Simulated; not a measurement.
**CN (SMILES [C]#N) at 6 levels**

We compute a comparison of 6 runs (UHF/3-21G, UHF/6-31G, U-wB97X/6-31G, UBHLYP/6-31G, USVWN5/6-31G, UMP2/6-31G) of CN. 

The calculation is run with an electronic-structure code.

**What is known from experiment.**

**Q: What is the bond length?**
A: Reference works give 1.1718 Å for the gas-phase molecule in its ²Σ ground state [1, 2]. This is the equilibrium separation, derived from molecular spectroscopy [1].

**Q: Where does the C–N stretch lie?**
A: The compiled harmonic wavenumber of gaseous ¹²C¹⁴N is 2068.705 cm⁻¹ [1], the value to set beside a harmonic calculation. Anharmonicity lowers the observed fundamental by roughly 26 cm⁻¹. A gas-phase fundamental of 2046.16 cm⁻¹, quoted from earlier work [4], lies only 22.5 cm⁻¹ below the harmonic value and so appears about 4 cm⁻¹ too high. In solid argon, infrared spectra place the band at 2044.4 cm⁻¹ [3, 4], and that of ¹³CN at 2002.2 cm⁻¹ [4]. These are fundamentals of the trapped radical, which the matrix may shift slightly from the gas.

**Q: What is known of electronic excitation, ionisation and electron attachment?**
A: Laser-induced fluorescence in acetonitrile or methane/nitrogen plasmas excites the B ²Σ⁺ ← X ²Σ⁺ transition at 387 nm [7]; this is a pump wavelength, not a measured absorption maximum. The compiled first ionisation energy is 14 eV [11], a rounded old value that lies roughly 0.4 eV above the accepted one. For the electron affinity, reference works give 3.82 eV [5] and 3.862 eV [6]; the second agrees with the accepted value, while the first is older and slightly low.

**Q: How strong is the bond, and what is the enthalpy of formation?**
A: The compiled dissociation energy D₀ is 755.6 kJ/mol [10], roughly 10 kJ/mol above the value now accepted. Compiled enthalpies of formation of the gas are 423 ± 4 kJ/mol [8] and, at 0 K, 456 ± 12 kJ/mol [9]. Both are old values, lying on either side of the roughly 440 kJ/mol now accepted, and the difference between them is far too large to come from temperature. None of these three energies is suited to a fine test.

Sources

[1] a printed reference work, on spectroscopic constants of diatomic molecules
[2] a printed reference work, on bond properties of heteronuclear diatomic molecules
[3] "Cyanides, Isocyanides, and Hydrides of Zn, Cd and Hg from Metal Atom and HCN Reactions: Matrix Infrared Spectra and Electronic Structure Calculations" (2021, doi:10.1002/cphc.202100011)
[4] "(Noble Gas) n ‐NC+ Molecular Ions in Noble Gas Matrices: Matrix Infrared Spectra and Electronic Structure Calculations" (2021, doi:10.1002/chem.202103142)
[5] a printed reference work, on molecular dipole moments, polarizabilities and electron affinities
[6] a printed reference work, on electron affinities and ionization of atoms and molecules
[7] a printed reference work, on laser-induced fluorescence detection of plasma species
[8] a printed reference work, on thermochemical and electrochemical data tables
[9] a printed reference work, on standard thermodynamic properties of substances
[10] a printed reference work, on spatial-energy parameters and molecular dissociation energies
[11] a printed reference work, on molecular orbital description of homonuclear diatomic molecules

The runs below aren't set against these values.

## Step 1: The molecule

CN has 2 atoms, charge 0, and is taken as a doublet. As SMILES, `[C]#N`. The start is not the relaxed shape.

Bond lengths: C1–N2 1.740 Å.

## Step 2: A single-point energy at UHF/3-21G (run 1)

molecule.yaml

```yaml
crystal:
  periodic: [false, false, false]
  atoms:
    - {symbol: C, position_ang: [0.991206, -0.320802, 0.510403]}
    - {symbol: N, position_ang: [-0.495600, 0.160400, -0.255200]}
basis:
  gaussian:
    orbitals: 3-21G.json
magnetization:
  spin_polarized: true
  initial_magnetization: 1
hamiltonian:
  xc: hf
accuracy: high
```

The basis set 3-21G is read from a file made from the Basis Set Exchange's data (not shown).

Started as:

```bash
$ dft run molecule.yaml --threads 1 --pin off --max-ram 2610MiB --events-out events.jsonl --progress --plain --runs-dir runs
```

What it wrote:

```text
Warning: RAYON_NUM_THREADS=1 ignored (pool sized by the plan → 1); use --threads N
Functional definition: HF
  name "HF"
  exchange = exact_x
  correlation = 0
388 factors; integrals over basis functions are off by at most 3.2e-9 eV
mean field evaluation 1: about -2487.2078 eV, gradient 1.8e1 eV
mean field evaluation 2: about -2487.2087 eV, gradient 1.8e1 eV
mean field evaluation 4: about -2489.3847 eV, gradient 2.6e0 eV
mean field evaluation 8: about -2489.3649 eV, gradient 1.3e0 eV
mean field evaluation 16: about -2492.0864 eV, gradient 3.2e-4 eV
mean field evaluation 32: about -2492.1435 eV, gradient 1.3e-6 eV
mean field evaluation 64: about -2491.9719 eV, gradient 2.2e0 eV
mean field evaluation 96: about -2490.9357 eV, gradient 6.3e-2 eV
mean field evaluation 128: about -2488.7989 eV, gradient 2.9e0 eV
mean field evaluation 160: about -2488.1937 eV, gradient 4.6e0 eV
mean field evaluation 192: about -2489.5179 eV, gradient 3.2e-4 eV
mean field evaluation 224: about -2489.1307 eV, gradient 1.2e0 eV
mean field -2492.14593438 eV, -91.5846738512 hartree, gradient 3.4e-8 eV, S^2 2.568115; 9 other end points of the search recorded, 0 dependent functions left out
reference -2492.14593438 eV, -91.5846738512 hartree; 7, 6 occupied and 11, 12 virtual orbitals, 388 factors
Total energy: -2492.14593438 eV, -91.5846738512 hartree
```

Run time: 0.4 s. Hardware: 1 thread of Intel Xeon Platinum 8375C at 2.90GHz (Ice Lake), shared host.

## Step 3: The energy at UHF/6-31G (run 2)

molecule.yaml

```yaml
crystal:
  periodic: [false, false, false]
  atoms:
    - {symbol: C, position_ang: [0.991206, -0.320802, 0.510403]}
    - {symbol: "N", position_ang: [-0.495600, 0.160400, -0.255200]}
basis:
  gaussian:
    orbitals: 6-31G
magnetization:
  spin_polarized: true
  initial_magnetization: 1
hamiltonian:
  xc: hf
accuracy: high
```

Started as:

```bash
$ dft run molecule.yaml --threads 1 --pin off --max-ram 2610MiB --events-out events.jsonl --progress --plain --runs-dir runs
```

What it wrote, shortened:

```text
Warning: RAYON_NUM_THREADS=1 ignored (pool sized by the plan → 1); use --threads N
[... 2 set-up lines as earlier in the session ...]
[...]
421 factors; integrals over basis functions are off by at most 2.9e-9 eV
[...]
mean field -2504.97540843 eV, -92.0561483266 hartree, gradient 1.9e-8 eV, S^2 2.162013; 9 other end points of the search recorded, 0 dependent functions left out
reference -2504.97540843 eV, -92.0561483266 hartree; 7, 6 occupied and 11, 12 virtual orbitals, 421 factors
Total energy: -2504.97540843 eV, -92.0561483266 hartree
```

Run time: 0.4 s. Hardware: 1 thread of Intel Xeon Platinum 8375C at 2.90GHz (Ice Lake), shared host.

Runs 3 to 5 aren't shown in full; the table further down has their settings and results.

## Step 4: The energy at UMP2/6-31G (run 6)

molecule.yaml

```yaml
crystal:
  periodic: [false, false, false]
  atoms:
    - {symbol: C, position_ang: [0.991206, -0.320802, 0.510403]}
    - {symbol: N, position_ang: [-0.495600, 0.160400, -0.255200]}
basis:
  gaussian:
    orbitals: 6-31G
magnetization:
  spin_polarized: true
  initial_magnetization: 1
correlation:
  method: mp2
  frozen_orbitals: {C: 1, "N": 1}
accuracy: high
```

Started as:

```bash
$ dft run molecule.yaml --threads 1 --pin off --max-ram 2610MiB --events-out events.jsonl --progress --plain --runs-dir runs
```

What it wrote, shortened:

```text
Warning: RAYON_NUM_THREADS=1 ignored (pool sized by the plan → 1); use --threads N
[... 2 set-up lines as earlier in the session ...]
[...]
421 factors; integrals over basis functions are off by at most 2.9e-9 eV
[...]
mean field -2504.97540843 eV, -92.0561483266 hartree, gradient 1.9e-8 eV, S^2 2.162013; 18 other end points of the search recorded, 0 dependent functions left out
2 core orbitals not correlated: weight in the atoms' cores, before any rotation towards them, 1.000 or more for the frozen orbitals, at most 0.000 for the correlated occupied ones
reference -2504.97540843 eV, -92.0561483266 hartree; 5, 4 occupied and 11, 12 virtual orbitals, 421 factors
second order -2.36210445 eV of doubles, -0.00000000 eV of singles
Total energy: -2507.33751288 eV, -92.1429540641 hartree
```

It took 0.6 s on 1 thread of Intel Xeon Platinum 8375C at 2.90GHz (Ice Lake), shared host.

## Step 5: Overview of the runs

| run | level | frozen core orbitals | energy (Eh) | ⟨S²⟩ | wall time |
| --- | --- | --- | --- | --- | --- |
| 1 | UHF/3-21G | – | -91.584674 | 2.568 | 0.4 s |
| 2 | UHF/6-31G | – | -92.056148 | 2.162 | 0.4 s |
| 3 | U-wB97X/6-31G | – | -92.484204 | 1.394 | 6 s |
| 4 | UBHLYP/6-31G | – | -92.467288 | 1.512 | 1.5 s |
| 5 | USVWN5/6-31G | – | -91.702912 | 0.820 | 1.1 s |
| 6 | UMP2/6-31G | 2 | -92.142954 | 2.162 | 0.6 s |

## Step 6: Results

| quantity | value |
| --- | --- |
| run 6: total energy | -92.14295 Eh |
| run 6: correlation energy (2 core orbitals frozen) | -86.8 mEh |
| run 6: ⟨S²⟩ | 2.162 |

What this shows: Totals of different functionals can't be ranked against each other. Spin contamination: run 1 ⟨S²⟩ = 2.57, run 2 ⟨S²⟩ = 2.16, run 3 ⟨S²⟩ = 1.39, run 4 ⟨S²⟩ = 1.51, run 6 ⟨S²⟩ = 2.16. All runs together took 10 s, the longest 6 s.
